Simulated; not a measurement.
**Sn: substituted relatives**

Aim: put other elements on the sites of Sn (Sn → Ge; Sn → Ru), relax each crystal within the symmetry of the start, and see how size, gap and stability follow.

Computed with an electronic-structure code (DFT PBEsol, scalar-relativistic, plane waves, PAW, unless a step's input says otherwise).

1 further run of the same task is left out (set aside as unsound or not needed).

**What was measured.**

The values are for bulk germanium in the cubic diamond structure (Fd-3m); all but the Raman line are taken from reference works and serve as general guides rather than fine tests. The room-temperature lattice constant is 0.5658 nm [5] and the density at 298 K is 5.3234 g/cm³ [6]; the two agree to within 0.1%. At room temperature the linear thermal expansion coefficient is 5.8 × 10⁻⁶ /K and the specific heat is 0.31 J/(g K) [7]. The room-temperature elastic constants are C11 = 1.289, C12 = 0.483 and C44 = 0.671, in units of 10¹² dyn/cm² [3]. Coherent inelastic neutron scattering at room temperature puts the zone-centre optical phonon at 9.02 ± 0.02 THz [1]. Micro-Raman scattering with 488 nm excitation gives 301 cm⁻¹ for the same mode in a bulk reference sample [8], which agrees within the neutron uncertainty. At X the neutron frequencies are 2.38 ± 0.02 THz (TA), 7.14 ± 0.02 THz (the degenerate LA/LO mode) and 8.17 ± 0.03 THz (TO) [1]. At L they are 1.87 ± 0.02 THz (TA), 6.63 ± 0.04 THz (LA), 7.27 ± 0.02 THz (the optical mode of L1 symmetry) and 8.55 ± 0.03 THz (TO) [1].

The fundamental gap is indirect, from Γ8 to L6, and magnetotransmission at 1.5 K gives 0.744 ± 0.001 eV [4]. The 1S indirect exciton, measured at 2.1 and 5.1 K, lies at 0.74046 ± 0.00003 eV [4], lower by the exciton binding energy of roughly 4 meV, so it is not itself the band gap. The direct gap at Γ, from magnetoabsorption, is 0.898 ± 0.001 eV at 1.5 K and 0.805 ± 0.001 eV at 293 K [4], a fall of 0.093 eV on warming. Electroreflectance at 10 K gives a valence-band spin-orbit splitting of 0.297 eV [4]. A static calculation without spin-orbit coupling misses the rise of the valence-band top by a third of this splitting, about 0.1 eV, as well as the zero-point lowering of the gaps, and both omissions make its gaps larger. The pressure coefficients are 5 × 10⁻⁶ eV cm²/kgf for the indirect gap and 12 × 10⁻⁶ eV cm²/kgf for the direct gap [9], or about 0.05 and 0.12 eV/GPa. The static dielectric constant at room temperature is 16.0 [7].

Cyclotron and magnetophonon resonance over 30–100 K give electron masses at the L minimum of 0.0807 ± 0.0008 m0 (transverse) and 1.57 ± 0.03 m0 (longitudinal) [2]. At 30 K the electron mass at Γ is 0.0380 ± 0.0005 m0 from piezomagnetoreflectance, and the split-off hole mass is 0.095 ± 0.007 m0 from piezomagnetoabsorption [2]. Cyclotron resonance at 4 K, with the field along [100], [110] and [111] in turn, gives heavy-hole masses of 0.284 ± 0.001, 0.352 ± 0.004 and 0.376 ± 0.001 m0, and light-hole masses of 0.0438 ± 0.0003, 0.0430 ± 0.0003 and 0.0426 ± 0.0002 m0 [2]. These hole masses describe orbits around the field direction, not the band curvature along it.

Sources

[1] a printed reference work, on heat capacities and phonon frequencies of group IV semiconductors
[2] a printed reference work, on effective masses and transport in group IV semiconductors
[3] a printed reference work, on silicon and semiconductor properties for mechanical sensors
[4] a printed reference work, on band gaps and excitons of Group IV semiconductors
[5] a printed reference work, on introduction to compound semiconductors and their properties
[6] a printed reference work, on unit conversions and silicon and germanium properties
[7] a printed reference work, on semiconductor property tables for germanium, silicon, gallium arsenide
[8] "Defect-free high Sn-content GeSn on insulator grown by rapid melting growth" (2016, doi:10.1038/srep38386)
[9] a printed reference work, on pressure dependence of semiconductor energy gaps

The values used for the comparison:

“Highly heterogeneous epitaxy of flexoelectric BaTiO3-δ membrane on Ge”, 2022, pmc:9151678 quotes, for a bulk crystal of Ge: lattice constant a 5.658 Å.

The runs below are set against these values where they give the same quantity.

## (1) The structure to begin with

The structure is cubic, space group Fd-3m (No. 227). Conventional cell: a = 6.541 Å, b = 6.541 Å, c = 6.541 Å, α = 90.00°, β = 90.00°, γ = 90.00°. Around Sn (site symmetry -43m) lie 4 Sn at 2.83 Å.

As a file:

```cif
data_structure
_symmetry_space_group_name_H-M 'Fd-3m:1'
_symmetry_Int_Tables_number 227
_cell_length_a 6.5407
_cell_length_b 6.5407
_cell_length_c 6.5407
_cell_angle_alpha 90.000
_cell_angle_beta 90.000
_cell_angle_gamma 90.000
_cell_volume 279.82
loop_
_atom_site_label
_atom_site_type_symbol
_atom_site_symmetry_multiplicity
_atom_site_Wyckoff_symbol
_atom_site_fract_x
_atom_site_fract_y
_atom_site_fract_z
_atom_site_occupancy
Sn1 Sn 8 b 0.00000 0.00000 0.50000 1
```

It goes back to an entry of the Materials Project.

This cell was relaxed beforehand with the same method: volume 34.98 Å³/atom, gap on the mesh none (metal).

## (2) The substitution Sn → Ge

The start of Ge: fractional positions of relaxed Sn, cell scaled by 0.906, a guess from tabulated radii.

## (3) Quick check of gap, pressure and forces (Ge)

input.yaml reads:

```yaml
crystal:
  lattice:
    - [0.0, 2.963560406, 2.963560406]
    - [2.963560406, 0.0, 2.963560406]
    - [2.963560406, 2.963560406, 0.0]
  atoms:
    - { symbol: Ge, position: [0.0, 0.0, 0.0] }
    - { symbol: Ge, position: [0.25, 0.25, 0.25] }
basis:
  ecutwfc: 420
kpoints:
  mp_grid: { grid: [6, 6, 6] }
hamiltonian:
  xc: pbesol
scf:
  occupations: { method: gaussian, width: 0.1 }
output:
  forces: true
  stress: true
  eigenvalues: true
```

Command:

```console
> dft run input.yaml --threads 1 --pin off --max-ram 2560MiB --backend cpu --events-out ev --progress --plain --runs-dir out
```

Standard output, shortened:

```text
Warning: RAYON_NUM_THREADS=1 ignored (pool sized by the plan → 1); use --threads N
[...]
Pseudopotentials: kind: paw
Pseudopotential: Ge, paw, valence charge 14, recommended cutoff 420 eV (normal), Ge.paw
Functional definition: PBEsol
[...]
Crystal: 2 atoms, lattice volume = 52.056 Å³
Basis set: ecut = 420 eV, 965 PW (Γ), exchange–correlation on 60×60×60 points (8 copies of the dense FFT grid, shifted against one another)
Bands: 18, of which v1, the nominal top of the filled ones, is band 14 counted from 1 (13 counted from 0)
Symmetry: 48 space group operations
Space group: Fd-3m (ITA 227), of the structure as read, at distance tolerance 3.7e-5 Å
k-points: 16 of 216
[...]
SCF converged after 6 iterations
Free energy (F): -8506.809087 eV
[...]
E sigma→0 (E₀):  -8506.808460 eV
Entropy (-TS):   -0.001253 eV (-0.627 meV/atom)
Fermi energy:    6.467716 eV
[...]
--- Forces (eV/Å), atoms counted from 1 ---
  atom   1  Ge     0.00000000     0.00000000    -0.00000000
  atom   2  Ge     0.00000000     0.00000000    -0.00000000
[...]
--- Stress (GPa, compression-positive) ---
       -6.325492      -0.000000       0.000000
       -0.000000      -6.325492      -0.000000
        0.000000       0.000000      -6.325492
  P = ⅓ Tr σ = -6.3255 GPa (-63.255 kbar)
--- Band table (eV; the first three rows and the last of 16) ---
  k-point 0: bands = ["-17.9283", "-17.9283", "-17.9283", "-17.9019", "-17.9019", "-17.7549", "-17.7549", "-17.7549", "-17.7515", "-17.7515", "-5.0792", "5.5172", "6.7302", "6.7302", "6.7302", "9.1793", "9.1793", "9.1793"]
[...]
```

Wall time 0.97 s (1 thread of Arm Neoverse V1, shared host); peak memory 0.28 GiB.

The probe gives pressure -6.3 GPa, largest force 0.00 eV/Å, gap on this mesh none (metal). By this gap the next run takes a mesh of 12×12×12.

## (4) The relaxation (Ge)

input.yaml, as its differences from that of step 3:

```diff
@@ -11,3 +11,3 @@
 kpoints:
-  mp_grid: { grid: [6, 6, 6] }
+  mp_grid: { grid: [12, 12, 12] }
 hamiltonian:
@@ -20 +20,6 @@
   eigenvalues: true
+relax:
+  adjacent_minimum: "off"
+  f_tol: 0.01
+  max_steps: 60
+  cell: { stress_tol: 0.1 }
```

Command:

```console
> dft run input.yaml --threads 1 --pin off --max-ram 2560MiB --backend cpu --events-out ev --progress --plain --runs-dir out
```

Standard output:

```text
Warning: RAYON_NUM_THREADS=1 ignored (pool sized by the plan → 1); use --threads N
Engine: dft, aarch64-unknown-linux-gnu
Pseudopotentials: kind: paw
Pseudopotential: Ge, paw, valence charge 14, recommended cutoff 420 eV (normal), Ge.paw
Functional definition: PBEsol
  exchange = pbesol_x
  correlation = pbesol_c
Crystal: 2 atoms, lattice volume = 52.056 Å³
Basis set: ecut = 420 eV, 965 PW (Γ), exchange–correlation on 60×60×60 points (8 copies of the dense FFT grid, shifted against one another)
Bands: 18, of which v1, the nominal top of the filled ones, is band 14 counted from 1 (13 counted from 0)
Symmetry: 48 space group operations
Space group: Fd-3m (ITA 227), of the structure as read, at distance tolerance 3.7e-5 Å
k-points: 72 of 1728
Non-local potential: Ge, projectors of the file, l = 0: 2, l = 1: 2, l = 2: 3, l = 3: 1
PAW form: soft (Blöchl's): semilocal exchange-correlation on the pseudo side does not see the compensation charge
PAW frozen core: Ge, regenerated for the run's functional, and the local potential with it (the file was generated under x = pbe(κ = 0.804, μ = 0.2195149727645171), c = pbe(β = 0.06672455060314922))
PAW one-centre angular grid: Ge, 590 points (default); XC on 64 Gauss nodes
Initial density: superposition of atomic densities (neutral atoms: chi_scale 0, normalization atom), corrected by the library's trained network
Initial wavefunctions: pseudopotential atomic-orbital guess
Functional: x = pbesol(κ = 0.804, μ = 0.12345679012345678), c = pbesol(β = 0.046)
SCF iter   1: F=—  HF=-8506.851407 eV  |F-HF|=—  |Δ(HF+E_count)|=         —  Δρ=3.08e-3  dr2=6.92e-3  ethr=1.77e-3  ⟨swp⟩=5.6  Hψ=5977  notcnv=0
preconditioner: auto → Kerker (q_TF=auto, 2.460 Å⁻¹)  [metal: Δε(μ)=0.083 eV  Ē_g=22.794 eV  σ=0.100 eV  W_gap=0.42  n_scr=14 (ndim 8)  ℏωp=27.2 eV  f_vac=0.117  D(μ)=0.24/eV (n_scr^D=0)]
SCF iter   2: F=—  HF=-8506.850004 eV  |F-HF|=—  |Δ(HF+E_count)|=   1.40e-3  Δρ=2.00e-3  dr2=3.60e-3  ethr=2.47e-5  ⟨swp⟩=1.1  Hψ=1946  notcnv=0
SCF iter   3: F=—  HF=-8506.849930 eV  |F-HF|=—  |Δ(HF+E_count)|=   7.39e-5  Δρ=7.63e-4  dr2=7.26e-4  ethr=1.29e-5  ⟨swp⟩=1.0  Hψ=1296  notcnv=0
SCF iter   4: F=—  HF=-8506.849995 eV  |F-HF|=—  |Δ(HF+E_count)|=   6.49e-5  Δρ=4.16e-4  dr2=7.16e-5  ethr=2.59e-6  ⟨swp⟩=2.8  Hψ=2292  notcnv=0
SCF iter   5: F=—  HF=-8506.850090 eV  |F-HF|=—  |Δ(HF+E_count)|=   9.57e-5  Δρ=1.55e-4  dr2=4.24e-6  ethr=2.56e-7  ⟨swp⟩=2.0  Hψ=2305  notcnv=0
SCF iter   6: F=—  HF=-8506.850088 eV  |F-HF|=—  |Δ(HF+E_count)|=   2.48e-6  Δρ=3.46e-5  dr2=3.05e-7  ethr=1.52e-8  ⟨swp⟩=2.0  Hψ=2304  notcnv=0
SCF iter   7: F=-8506.850089 eV  HF=-8506.850089 eV  |F-HF|=1.75e-8  |Δ(HF+E_count)|=   1.12e-6  Δρ=4.89e-6  dr2=7.57e-9  ethr=3.57e-10  ⟨swp⟩=5.1  Hψ=5089  notcnv=0
SCF 1 converged in 7 iterations: F = -8506.850089 eV  dr2 = 7.57e-9
relax step   1: F+E_penalty+E_count = -8506.85008902 eV  Δ(F+E_penalty+E_count) = +0.000e0 eV  max|allowed force component| = 1.807e-20 eV/Å  Δτ_max = 0.0000 Å  P = -6.357 GPa  Ω = 52.056 Å³  (7 SCF iters, dr2 threshold 1.00e-7 eV, accepted)
Crystal: 2 atoms, lattice volume = 46.075 Å³
Basis set: ecut = 420 eV, 893 PW (Γ), exchange–correlation on 60×60×60 points (8 copies of the dense FFT grid, shifted against one another)
Initial density: handed on by an earlier stage of this run
Initial wavefunctions: those handed on with the density
iter 1 solved again at ethr=5.33e-5 eV; its pass at ethr=3.10e-3 eV (dr2=1.49e-2 eV) is discarded
SCF iter   1: F=—  HF=-8506.994894 eV  |F-HF|=—  |Δ(HF+E_count)|=         —  Δρ=5.38e-3  dr2=1.51e-2  ethr=5.33e-5  ⟨swp⟩=1.0  Hψ=7328  notcnv=0
preconditioner: auto → Kerker (q_TF=auto, 2.511 Å⁻¹)  [metal: Δε(μ)=0.079 eV  Ē_g=23.357 eV  σ=0.100 eV  W_gap=0.37  n_scr=14 (ndim 8)  ℏωp=28.9 eV  f_vac=0.035  D(μ)=0.06/eV (n_scr^D=0)]
SCF iter   2: F=—  HF=-8506.994390 eV  |F-HF|=—  |Δ(HF+E_count)|=   5.04e-4  Δρ=3.64e-3  dr2=8.17e-3  ethr=5.33e-5  ⟨swp⟩=1.0  Hψ=1296  notcnv=0
SCF iter   3: F=—  HF=-8506.993208 eV  |F-HF|=—  |Δ(HF+E_count)|=   1.18e-3  Δρ=7.76e-4  dr2=5.22e-4  ethr=2.92e-5  ⟨swp⟩=1.3  Hψ=1322  notcnv=0
SCF iter   4: F=—  HF=-8506.993449 eV  |F-HF|=—  |Δ(HF+E_count)|=   2.41e-4  Δρ=2.04e-4  dr2=1.58e-5  ethr=1.86e-6  ⟨swp⟩=3.0  Hψ=2311  notcnv=0
SCF iter   5: F=—  HF=-8506.993461 eV  |F-HF|=—  |Δ(HF+E_count)|=   1.21e-5  Δρ=8.82e-5  dr2=2.59e-6  ethr=5.65e-8  ⟨swp⟩=2.0  Hψ=2306  notcnv=0
SCF iter   6: F=—  HF=-8506.993461 eV  |F-HF|=—  |Δ(HF+E_count)|=   1.89e-9  Δρ=3.46e-5  dr2=4.59e-7  ethr=9.25e-9  ⟨swp⟩=2.0  Hψ=2273  notcnv=0
SCF iter   7: F=-8506.993462 eV  HF=-8506.993462 eV  |F-HF|=4.04e-8  |Δ(HF+E_count)|=   1.03e-6  Δρ=6.07e-6  dr2=1.39e-8  ethr=7.14e-10  ⟨swp⟩=5.1  Hψ=5892  notcnv=0
SCF 2 converged in 7 iterations: F = -8506.993462 eV  dr2 = 1.39e-8
relax step   2: F+E_penalty+E_count = -8506.99346182 eV  Δ(F+E_penalty+E_count) = -1.434e-1 eV  max|allowed force component| = 3.238e-17 eV/Å  Δτ_max = 0.0000 Å  P = -0.529 GPa  Ω = 46.075 Å³  energy of the carried Pulay correction = +8.321e-4 eV  (7 SCF iters, dr2 threshold 2.00e-7 eV, accepted)
Crystal: 2 atoms, lattice volume = 45.601 Å³
iter 1 solved again at ethr=4.82e-7 eV; its pass at ethr=3.10e-3 eV (dr2=1.35e-4 eV) is discarded
SCF iter   1: F=—  HF=-8506.994095 eV  |F-HF|=—  |Δ(HF+E_count)|=         —  Δρ=4.64e-4  dr2=1.17e-4  ethr=4.82e-7  ⟨swp⟩=2.0  Hψ=7031  notcnv=0
preconditioner: auto → Kerker (q_TF=auto, 2.515 Å⁻¹)  [metal: Δε(μ)=0.096 eV  Ē_g=23.380 eV  σ=0.100 eV  W_gap=0.44  n_scr=14 (ndim 8)  ℏωp=29.1 eV  f_vac=0.058  D(μ)=0.05/eV (n_scr^D=0)]
SCF iter   2: F=—  HF=-8506.994094 eV  |F-HF|=—  |Δ(HF+E_count)|=   1.21e-6  Δρ=3.16e-4  dr2=6.41e-5  ethr=4.16e-7  ⟨swp⟩=1.0  Hψ=1296  notcnv=0
SCF iter   3: F=—  HF=-8506.994089 eV  |F-HF|=—  |Δ(HF+E_count)|=   5.23e-6  Δρ=7.19e-5  dr2=5.14e-6  ethr=2.29e-7  ⟨swp⟩=1.3  Hψ=1319  notcnv=0
SCF iter   4: F=—  HF=-8506.994091 eV  |F-HF|=—  |Δ(HF+E_count)|=   2.64e-6  Δρ=3.17e-5  dr2=2.42e-7  ethr=1.83e-8  ⟨swp⟩=2.0  Hψ=2306  notcnv=0
SCF iter   5: F=-8506.994091 eV  HF=-8506.994091 eV  |F-HF|=9.20e-8  |Δ(HF+E_count)|=   3.37e-7  Δρ=1.18e-5  dr2=4.53e-8  ethr=7.14e-10  ⟨swp⟩=5.0  Hψ=5875  notcnv=0
SCF 3 converged in 5 iterations: F = -8506.994091 eV  dr2 = 4.53e-8
relax step   3: F+E_penalty+E_count = -8506.99409113 eV  Δ(F+E_penalty+E_count) = -6.293e-4 eV  max|allowed force component| = 4.221e-17 eV/Å  Δτ_max = 0.0000 Å  P = +0.159 GPa  Ω = 45.601 Å³  energy of the carried Pulay correction = +9.025e-4 eV  (5 SCF iters, dr2 threshold 2.00e-7 eV, accepted)
Crystal: 2 atoms, lattice volume = 45.709 Å³
iter 1 solved again at ethr=2.80e-8 eV; its pass at ethr=3.10e-3 eV (dr2=7.83e-6 eV) is discarded
SCF iter   1: F=—  HF=-8506.994129 eV  |F-HF|=—  |Δ(HF+E_count)|=         —  Δρ=1.11e-4  dr2=6.20e-6  ethr=2.80e-8  ⟨swp⟩=2.0  Hψ=7027  notcnv=0
preconditioner: auto → Kerker (q_TF=auto, 2.514 Å⁻¹)  [metal: Δε(μ)=0.088 eV  Ē_g=23.368 eV  σ=0.100 eV  W_gap=0.41  n_scr=14 (ndim 8)  ℏωp=29.1 eV  f_vac=0.062  D(μ)=0.05/eV (n_scr^D=0)]
SCF iter   2: F=—  HF=-8506.994128 eV  |F-HF|=—  |Δ(HF+E_count)|=   5.58e-7  Δρ=7.43e-5  dr2=3.29e-6  ethr=2.21e-8  ⟨swp⟩=1.0  Hψ=1296  notcnv=0
SCF iter   3: F=—  HF=-8506.994127 eV  |F-HF|=—  |Δ(HF+E_count)|=   5.72e-7  Δρ=1.50e-5  dr2=1.92e-7  ethr=1.18e-8  ⟨swp⟩=1.6  Hψ=1376  notcnv=0
SCF iter   4: F=-8506.994128 eV  HF=-8506.994128 eV  |F-HF|=1.67e-8  |Δ(HF+E_count)|=   1.16e-7  Δρ=5.34e-6  dr2=7.89e-9  ethr=2.25e-10  ⟨swp⟩=5.1  Hψ=5756  notcnv=0
SCF 4 converged in 4 iterations: F = -8506.994128 eV  dr2 = 7.89e-9
relax step   4: F+E_penalty+E_count = -8506.99412752 eV  Δ(F+E_penalty+E_count) = -3.638e-5 eV  max|allowed force component| = 1.064e-16 eV/Å  Δτ_max = 0.0000 Å  P = -0.003 GPa  Ω = 45.709 Å³  energy of the carried Pulay correction = +8.863e-4 eV  (4 SCF iters, dr2 threshold 6.29e-8 eV, accepted)
Basis set: ecut = 420 eV, 893 PW (Γ), exchange–correlation on 54×54×54 points (8 copies of the dense FFT grid, shifted against one another)
Initial wavefunctions: pseudopotential atomic-orbital guess (no wavefunctions were taken with the density)
iter 1 solved again at ethr=2.01e-7 eV; its pass at ethr=3.10e-3 eV (dr2=5.62e-5 eV) is discarded
SCF iter   1: F=—  HF=-8506.993148 eV  |F-HF|=—  |Δ(HF+E_count)|=         —  Δρ=6.83e-5  dr2=4.37e-7  ethr=2.01e-7  ⟨swp⟩=2.5  Hψ=8915  notcnv=0
preconditioner: auto → Kerker (q_TF=auto, 2.514 Å⁻¹)  [metal: Δε(μ)=0.088 eV  Ē_g=23.369 eV  σ=0.100 eV  W_gap=0.41  n_scr=14 (ndim 8)  ℏωp=29.1 eV  f_vac=0.058  D(μ)=0.05/eV (n_scr^D=0)]
SCF iter   2: F=—  HF=-8506.993143 eV  |F-HF|=—  |Δ(HF+E_count)|=   5.43e-6  Δρ=7.25e-5  dr2=1.10e-6  ethr=1.56e-9  ⟨swp⟩=2.0  Hψ=2306  notcnv=0
SCF iter   3: F=—  HF=-8506.993143 eV  |F-HF|=—  |Δ(HF+E_count)|=   1.93e-7  Δρ=2.98e-5  dr2=2.19e-7  ethr=1.56e-9  ⟨swp⟩=3.0  Hψ=2430  notcnv=0
SCF iter   4: F=—  HF=-8506.993143 eV  |F-HF|=—  |Δ(HF+E_count)|=   1.12e-7  Δρ=3.99e-6  dr2=8.96e-9  ethr=7.82e-10  ⟨swp⟩=2.0  Hψ=2305  notcnv=0
SCF iter   5: F=—  HF=-8506.993143 eV  |F-HF|=—  |Δ(HF+E_count)|=   3.95e-9  Δρ=8.36e-7  dr2=5.70e-10  ethr=3.20e-11  ⟨swp⟩=2.0  Hψ=2305  notcnv=0
SCF iter   6: F=-8506.993143 eV  HF=-8506.993143 eV  |F-HF|=3.46e-11  |Δ(HF+E_count)|=  3.09e-11  Δρ=2.78e-7  dr2=6.26e-11  ethr=1.00e-12  ⟨swp⟩=2.2  Hψ=4196  notcnv=0
SCF 5 converged in 6 iterations: F = -8506.993143 eV  dr2 = 6.26e-11
relax step   5: F+E_penalty+E_count = -8506.99314292 eV  Δ(F+E_penalty+E_count) = +9.846e-4 eV  max|allowed force component| = 1.064e-16 eV/Å  Δτ_max = 0.0000 Å  P = +0.002 GPa  Ω = 45.709 Å³  stress off target by 2.16e-3 GPa  SCF on the basis re-selected at this cell (its energy is not comparable with the rows above)  (6 SCF iters)
basis re-selected at this cell: Δ(F+E_penalty+E_count) = +9.846e-4 eV, ΔP = +0.005 GPa vs the last step (what re-selecting the basis moved, of the pressure what is left beyond the Pulay correction that the steps carried, after the strain that the cell walked since its last selection, with what the two solves' SCF thresholds leave and, on support functions, any second-order correction that the steps lacked; it is no measure of the basis error at this ecutwfc). The dense FFT grid was sized anew with the basis: this SCF ran on 27×27×27 points, the steps before it on 30×30×30, so part of this shift can come from that change (see relax.cell in the input reference). This SCF's stress stands 2.16e-3 GPa from its target on what of the cell is left free (relax.cell.stress_tol is 1.00e-1 GPa) and its largest allowed force component is 1.06e-16 eV/Å (relax.f_tol is 1.00e-2 eV/Å): within both
SCF converged after 6 iterations
Free energy (F): -8506.993143 eV
Harris-Foulkes:  -8506.993143 eV  (|F-HF|=3.46e-11)
Internal energy: -8506.992881 eV  (E = F + TS)
E sigma→0 (E₀):  -8506.993012 eV
Entropy (-TS):   -0.000262 eV (-0.131 meV/atom)
Fermi energy:    8.321815 eV
--- Per-component energies (eV) ---
  E_band       = -305.509673
  E_kinetic    = 222.988051
  E_local      = -4957.831388  (includes V_loc(G=0)·N_el)
  E_nonlocal   = 840.244671
  E_hartree    = 2172.515754
  E_xc         = -149.891502
  E_vxc        = -129.403611  (∫ρ·V_xc dr)
  E_paw        = -3958.200339  (= ΣΔE_a)
  E_vpaw       = -626.540020  (= ΣTr[D̂ρ^β])
  E_aug_tail   = 0.000812  (compensation charges beyond the density's cutoff)
  E_ewald      = -2678.654812
  E_core_change = 1.835872  (= ΣΔE_core)
  E_smearing   = -0.000262  (= −TS)
  E_closure    = 0.000000  (closes the sum)
  Σ components = -8506.993143   (vs F -8506.993143, Δ=0.00e0)
--- Forces (eV/Å), atoms counted from 1 ---
  atom   1  Ge     0.00000000     0.00000000    -0.00000000
  atom   2  Ge    -0.00000000     0.00000000     0.00000000
  max |Σ_I F_I| component: 3.47e-17 eV/Å
--- Stress (GPa, compression-positive) ---
        0.002158      -0.000000      -0.000000
       -0.000000       0.002158      -0.000000
       -0.000000      -0.000000       0.002158
  P = ⅓ Tr σ = 0.0022 GPa (0.022 kbar)
--- Band table (eV; the first three rows and the last of 72) ---
  k-point 0: bands = ["-16.4819", "-16.4819", "-16.4819", "-16.4463", "-16.4463", "-16.2398", "-16.2398", "-16.2398", "-16.2275", "-16.2275", "-4.4071", "8.2126", "8.3158", "8.3158", "8.3158", "10.8382", "10.8382", "10.8382"]
  k-point 1: bands = ["-16.4860", "-16.4860", "-16.4807", "-16.4407", "-16.4407", "-16.2467", "-16.2467", "-16.2411", "-16.2214", "-16.2214", "-4.3228", "6.7376", "8.1500", "8.1500", "9.1994", "11.0594", "11.0594", "11.2110"]
  k-point 2: bands = ["-16.4935", "-16.4935", "-16.4776", "-16.4294", "-16.4294", "-16.2568", "-16.2568", "-16.2447", "-16.2134", "-16.2134", "-4.0730", "5.1244", "7.7976", "7.7976", "9.1878", "11.5239", "11.5239", "12.3827"]
  k-point 71: bands = ["-16.5285", "-16.5285", "-16.3895", "-16.3895", "-16.3418", "-16.3418", "-16.3104", "-16.3104", "-16.1748", "-16.1748", "-0.4524", "-0.4524", "4.4241", "4.4241", "12.5590", "12.5590", "12.9424", "12.9424"]
--- Relaxed structure (4 steps of the walk, 4 accepted, 1 SCFs on fresh bases) ---
  F+E_penalty+E_count = -8506.99314292 eV   max|allowed force component| = 1.064e-16 eV/Å   (the final SCF, on the basis selected at the relaxed cell)
  cell:  # Å, volume = 45.7094 Å³
    - [-1.8566261844863305e-33, 2.837865562668368, 2.837865562668368]
    - [2.837865562668368, -1.1498423528921024e-33, 2.837865562668368]
    - [2.837865562668368, 2.837865562668368, -1.9937633458404343e-33]
  atoms:
    - { symbol: Ge, position: [2.2000818067890444e-35, -6.532550595542855e-35, 7.818752267204142e-35] }
    - { symbol: Ge, position: [0.24999999999999997, 0.24999999999999997, 0.24999999999999997] }
```

Wall time 17 s (1 thread of Arm Neoverse V1, shared host); peak memory 0.36 GiB.

Step by step:

| step | E - E(step 1) (eV/cell) | largest force component (eV/Å) | pressure (GPa) | volume (Å³) |
| --- | --- | --- | --- | --- |
| 1 | 0.0000 | 0.0000 | -6.36 | 52.06 |
| 2 | -0.1434 | 0.0000 | -0.53 | 46.08 |
| 3 | -0.1440 | 0.0000 | 0.16 | 45.60 |
| 4 | -0.1440 | 0.0000 | 0.00 | 45.71 |
| 5 | -0.1431 | 0.0000 | 0.00 | 45.71 |

Step 1 is the start. Step 5 repeats the geometry before it on a plane-wave basis chosen anew for that cell, so its energy need not be comparable with the rows above.

Lengths and angles in the start's conventional setting:

|  | before | after | change |
| --- | --- | --- | --- |
| a (Å) | 5.927 | 5.676 | -4.2 % |
| b (Å) | 5.927 | 5.676 | -4.2 % |
| c (Å) | 5.927 | 5.676 | -4.2 % |
| volume (Å³/atom) | 26.03 | 22.85 | -12.2 % |
| shortest distance (Å) | 2.567 | 2.458 | -4.2 % |
| space group (0.01 Å) | Fd-3m | Fd-3m | same |

The run keeps the 48 symmetry operations of the start, so it could not have lowered the symmetry.

(Continued in part 2 of 4.)
